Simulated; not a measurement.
**C2H2O (ethenone): levels of theory compared**

Wanted: a comparison of 6 runs (BLYP/STO-3G, PBE/STO-3G, UB3LYP/STO-3G, revPBE/STO-3G, wB97M-V/STO-3G, FCI/STO-3G) of C2H2O (ethenone). 

The results are computed with an electronic-structure code.

57 further runs of the same task are left out: 10 that didn't finish, 47 set aside as unsound or not needed.

**What is known from experiment.**

Microwave spectroscopy of gaseous ketene gives, as compiled rm(ρ) parameters, C=C = 1.3140 ± 0.0062 Å, C=O = 1.1600 ± 0.0058 Å, C–H = 1.0740 ± 0.0019 Å and an H–C–H angle of 121.58 ± 0.29° [1]. The corresponding substitution (rs) values are C–H = 1.0825 ± 0.0015 Å and H–C–H = 122.56 ± 0.01° [1]. The two sets differ by 0.0085 Å and 0.98°, more than their quoted uncertainties, because the two conventions treat zero-point vibration differently. The compiled gas-phase dipole moment is 1.42 D [2], also given as 1.422 D [3].

In an argon matrix at 4 K, infrared spectra of the products of 2-cyclopentenone pyrolysis at 1300 K show the ν₂ band, the antisymmetric C=C=O stretch, at 2142 cm⁻¹, close to the band of carbon monoxide, and a weaker ketene band at 1380 cm⁻¹ [7]; the position of the latter suits the CH₂ scissoring mode. For CH₂C¹⁸O, formed in a co-deposited C₂H₂ + ¹⁸O₂ + H ice at 10 K, reflection–absorption infrared spectroscopy places ν₂ at 2106 cm⁻¹ [6]. The difference of 36 cm⁻¹ combines the isotopic redshift with the change of surroundings, so it is not a pure isotope shift. These are anharmonic fundamentals; a harmonic calculation should place ν₂ higher by a few tens of cm⁻¹.

The compiled enthalpy of combustion of the gas to CO₂ and liquid water is −1025.4 kJ/mol [4], with the same figure given for 298.15 K [5]. Combined with the standard formation enthalpies of the products, it implies a formation enthalpy of roughly −47 kJ/mol for gaseous ketene. The compiled formation enthalpies are more negative: −14.6 kcal/mol at 298.15 K [8], equivalent to the −61.1 kJ/mol given at 298 K [9], and −57.99 kJ/mol at 0 K [9]. These are old values, too negative by roughly 13 kJ/mol against modern evaluations, and are unsuitable as benchmarks.

Sources

[1] a printed reference work, on structures of free polyatomic molecules
[2] a printed reference work, on gas-phase electric dipole moments of small molecules
[3] a printed reference work, on electric dipole moments of small molecules
[4] a printed reference work, on combustion and vaporisation enthalpies of simple compounds
[5] a printed reference work, on standard thermochemical data of inorganic and organic substances
[6] "Formation of complex molecules in translucent clouds: Acetaldehyde, vinyl alcohol, ketene, and ethanol via nonenergetic processing of C2H2 ice" (2020, arXiv:2002.06971)
[7] "Thermal Decomposition of 2-Cyclopentenone" (2024, doi:10.1021/acs.jpca.4c05532)
[8] a printed reference work, on thermochemical properties of small carbon compounds
[9] a printed reference work, on gas-phase heats of formation of small molecules

The runs below aren't set against these values.

## Step 1: The system as given

The species is C2H2O (5 atoms), meant as a singlet with charge 0. As SMILES, `C=C=O`. The O3–C2 distance was set to 2.891 Å, away from the relaxed value. At this shape a bond of the SMILES string is far longer than usual.

Bond lengths: C1–C2 1.307 Å, C1–H4 1.080 Å, C1–H5 1.080 Å. Angles: C2–C1–H4 119.5°, C2–C1–H5 119.5°, H4–C1–H5 121.1°.

## Step 2: The energy at BLYP/STO-3G (run 1)

job.yaml reads:

```yaml
crystal:
  periodic: [false, false, false]
  atoms:
    - {symbol: C, position_ang: [-1.552354, 1.219803, -1.111003]}
    - {symbol: C, position_ang: [-0.655254, 0.511003, -0.477803]}
    - {symbol: O, position_ang: [1.329000, -1.057000, 0.922700]}
    - {symbol: H, position_ang: [-2.394654, 0.723503, -1.569403]}
    - {symbol: H, position_ang: [-1.439054, 2.292203, -1.167103]}
basis:
  gaussian: {orbitals: STO-3G}
hamiltonian: {xc: {name: BLYP}}
accuracy: high
```

Launch:

```console
$ dft run job.yaml --threads 1 --pin off --max-ram 2610MiB --events-out events.jsonl --progress --plain --runs-dir runs
```

Standard output:

```text
Warning: RAYON_NUM_THREADS=1 ignored (pool sized by the plan → 1); use --threads N
Functional definition: BLYP
  name "BLYP"
  parameter beta = 0.0042
  parameter a = 0.04918
  parameter b = 0.132
  parameter c = 0.2533
  parameter d = 0.349
  exchange = b88_x(beta = beta)
  correlation = lyp_c(a = a, b = b, c = c, d = d)
268 factors; integrals over basis functions are off by at most 3.2e-8 eV
mean field evaluation 1: about -4085.3829 eV, gradient 3.9e0 eV
mean field evaluation 2: about -4029.5534 eV, gradient 3.1e1 eV
mean field evaluation 4: about -4085.2256 eV, gradient 6.0e0 eV
mean field evaluation 8: about -4085.5979 eV, gradient 1.8e-2 eV
mean field evaluation 16: about -4084.6593 eV, gradient 5.7e0 eV
mean field evaluation 32: about -4085.3278 eV, gradient 2.6e0 eV
mean field -4085.53511290 eV, -150.1406461239 hartree, gradient 1.6e-8 eV, S^2 0.000000; 6 other end points of the search recorded, 0 dependent functions left out
reference -4085.53514873 eV, -150.1406474405 hartree; 11, 11 occupied and 6, 6 virtual orbitals, 268 factors
Total energy: -4085.53514873 eV, -150.1406474405 hartree
```

Wall time 1 s (1 thread of Intel Xeon Platinum 8488C (Sapphire Rapids), shared host); peak memory 0.11 GiB.

## Step 3: The energy at PBE/STO-3G (run 2)

job.yaml, as its differences from that of step 2:

```diff
@@ -1 +1,3 @@
+basis:
+  gaussian: {orbitals: STO-3G}
 crystal:
@@ -8,5 +10,3 @@
     - {symbol: H, position_ang: [-1.439054, 2.292203, -1.167103]}
-basis:
-  gaussian: {orbitals: STO-3G}
-hamiltonian: {xc: {name: BLYP}}
+hamiltonian: {xc: {name: PBE}}
 accuracy: high
```

Launch:

```console
$ dft run job.yaml --threads 1 --pin off --max-ram 2610MiB --events-out events.jsonl --progress --plain --runs-dir runs
```

Standard output:

```text
Warning: RAYON_NUM_THREADS=1 ignored (pool sized by the plan → 1); use --threads N
Functional definition: PBE
  name "PBE"
  parameter kappa = 0.804
  parameter beta = 0.06672455060314922
  exchange = pbe_x(kappa = kappa, mu = beta*pi^2/3)
  correlation = pbe_c(beta = beta)
268 factors; integrals over basis functions are off by at most 3.2e-8 eV
mean field evaluation 1: about -4081.7607 eV, gradient 4.1e0 eV
mean field evaluation 2: about -4025.9678 eV, gradient 3.0e1 eV
mean field evaluation 4: about -4081.3790 eV, gradient 8.4e0 eV
mean field evaluation 8: about -4082.0163 eV, gradient 4.7e-2 eV
mean field evaluation 16: about -4080.8450 eV, gradient 7.3e0 eV
mean field evaluation 32: about -4079.5816 eV, gradient 1.6e1 eV
mean field -4081.95293542 eV, -150.0090035295 hartree, gradient 2.7e-8 eV, S^2 0.000000; 8 other end points of the search recorded, 0 dependent functions left out
reference -4081.95293708 eV, -150.0090035907 hartree; 11, 11 occupied and 6, 6 virtual orbitals, 268 factors
Total energy: -4081.95293708 eV, -150.0090035907 hartree
```

Run time: 0.97 s. Hardware: 1 thread of Intel Xeon Platinum 8488C (Sapphire Rapids), shared host; peak memory 0.11 GiB.

## Step 4: The energy at UB3LYP/STO-3G (run 3)

job.yaml, as its differences from that of step 3:

```diff
@@ -1,3 +1 @@
-basis:
-  gaussian: {orbitals: STO-3G}
 crystal:
@@ -10,3 +8,10 @@
     - {symbol: H, position_ang: [-1.439054, 2.292203, -1.167103]}
-hamiltonian: {xc: {name: PBE}}
+basis:
+  gaussian:
+    orbitals: STO-3G
 accuracy: high
+hamiltonian:
+  xc: {name: B3LYP}
+magnetization:
+  spin_polarized: true
+  initial_magnetization: 0
```

Launch:

```console
$ dft run job.yaml --threads 1 --pin off --max-ram 2610MiB --events-out events.jsonl --progress --plain --runs-dir runs
```

Standard output, shortened:

```text
Warning: RAYON_NUM_THREADS=1 ignored (pool sized by the plan → 1); use --threads N
Functional definition: B3LYP
  name "B3LYP"
[...]
268 factors; integrals over basis functions are off by at most 3.2e-8 eV
[...]
mean field -4089.35801566 eV, -150.2811352091 hartree, gradient 2.9e-8 eV, S^2 0.999077; 9 other end points of the search recorded, 0 dependent functions left out
reference -4089.35804209 eV, -150.2811361805 hartree; 11, 11 occupied and 6, 6 virtual orbitals, 268 factors
Total energy: -4089.35804209 eV, -150.2811361805 hartree
```

Wall time 8.4 s (1 thread of Intel Xeon Platinum 8488C (Sapphire Rapids), shared host); peak memory 0.14 GiB.

Runs 4 to 5 aren't shown in full; the table further down has their settings and results.

## Step 5: The energy at FCI/STO-3G (run 6)

input.yaml reads:

```yaml
crystal:
  periodic: [false, false, false]
  atoms:
    - symbol: C
      position_ang: [-1.552354, 1.219803, -1.111003]
    - symbol: C
      position_ang: [-0.655254, 0.511003, -0.477803]
    - symbol: O
      position_ang: [1.329000, -1.057000, 0.922700]
    - symbol: H
      position_ang: [-2.394654, 0.723503, -1.569403]
    - symbol: H
      position_ang: [-1.439054, 2.292203, -1.167103]
basis:
  gaussian:
    orbitals: STO-3G
correlation:
  method: fci
  frozen_orbitals: {C: 1, H: 0, O: 1}
accuracy: high
```

Launch:

```console
$ dft run input.yaml --threads 1 --pin off --max-ram 2610MiB --events-out events.jsonl --progress --plain --runs-dir runs
```

Standard output, shortened:

```text
Warning: RAYON_NUM_THREADS=1 ignored (pool sized by the plan → 1); use --threads N
Functional definition: HF
  name "HF"
[...]
268 factors; integrals over basis functions are off by at most 3.2e-8 eV
[...]
mean field -4066.85534146 eV, -149.4541771850 hartree, gradient 2.8e-8 eV, S^2 0.000000; 11 other end points of the search recorded, 0 dependent functions left out; unrestricted orbitals would lower it
determinant -4066.85534146 eV, -149.4541771850 hartree, with singles and doubles -4071.48708420 eV, -149.6243905911 hartree
determinant -4066.64552769 eV, -149.4464666711 hartree, with singles and doubles -4071.39465139 eV, -149.6209937480 hartree
determinant -4066.85534146 eV, -149.4541771850 hartree, with singles and doubles -4071.78896500 eV, -149.6354845060 hartree
determinant -4066.64552769 eV, -149.4464666711 hartree, with singles and doubles -4071.65978908 eV, -149.6307373784 hartree
unrestricted determinant -4069.40585959 eV, -149.5479069975 hartree, S^2 1.3547
3 core orbitals not correlated: weight in the atoms' cores, before any rotation towards them, 1.000 or more for the frozen orbitals, at most 0.000 for the correlated occupied ones
reference -4066.85534146 eV, -149.4541771850 hartree; 8, 8 occupied and 6, 6 virtual orbitals, 268 factors
state -4073.27724371 eV, -149.6901777397 hartree
Total energy: -4073.27724371 eV, -149.6901777397 hartree
```

It took 2.4 min on 1 thread of Intel Xeon Platinum 8488C (Sapphire Rapids), shared host; peak memory 1.1 GiB.

## Step 6: Overview of the runs

```tsv
run	level	frozen core orbitals	energy (Eh)	wall time
1	BLYP/STO-3G	–	-150.140647	1 s
2	PBE/STO-3G	–	-150.009004	0.97 s
3	UB3LYP/STO-3G	–	-150.281136	8.4 s
4	revPBE/STO-3G	–	-150.171090	0.91 s
5	wB97M-V/STO-3G	–	-150.203517	16 s
6	FCI/STO-3G	3	-149.690178	2.4 min
```

## Step 7: What came out

| quantity | value |
| --- | --- |
| run 6: total energy | -149.69018 Eh |
| run 6: correlation energy (3 core orbitals frozen) | -236.0 mEh |

Totals of different functionals can't be ranked against each other. In runs 1, 2, 3, 4, 5, 6 the basis is minimal, so the values are rough. In runs 1, 2, 4, 5 a closed-shell determinant meets a far-stretched bond, which it describes badly. Spin contamination of the reference: run 3 ⟨S²⟩ = 1.00. Where it is this large, the reference is a mixture of spin states, and values that rest on it are in doubt. All runs together took 2.9 min, the longest 2.4 min.
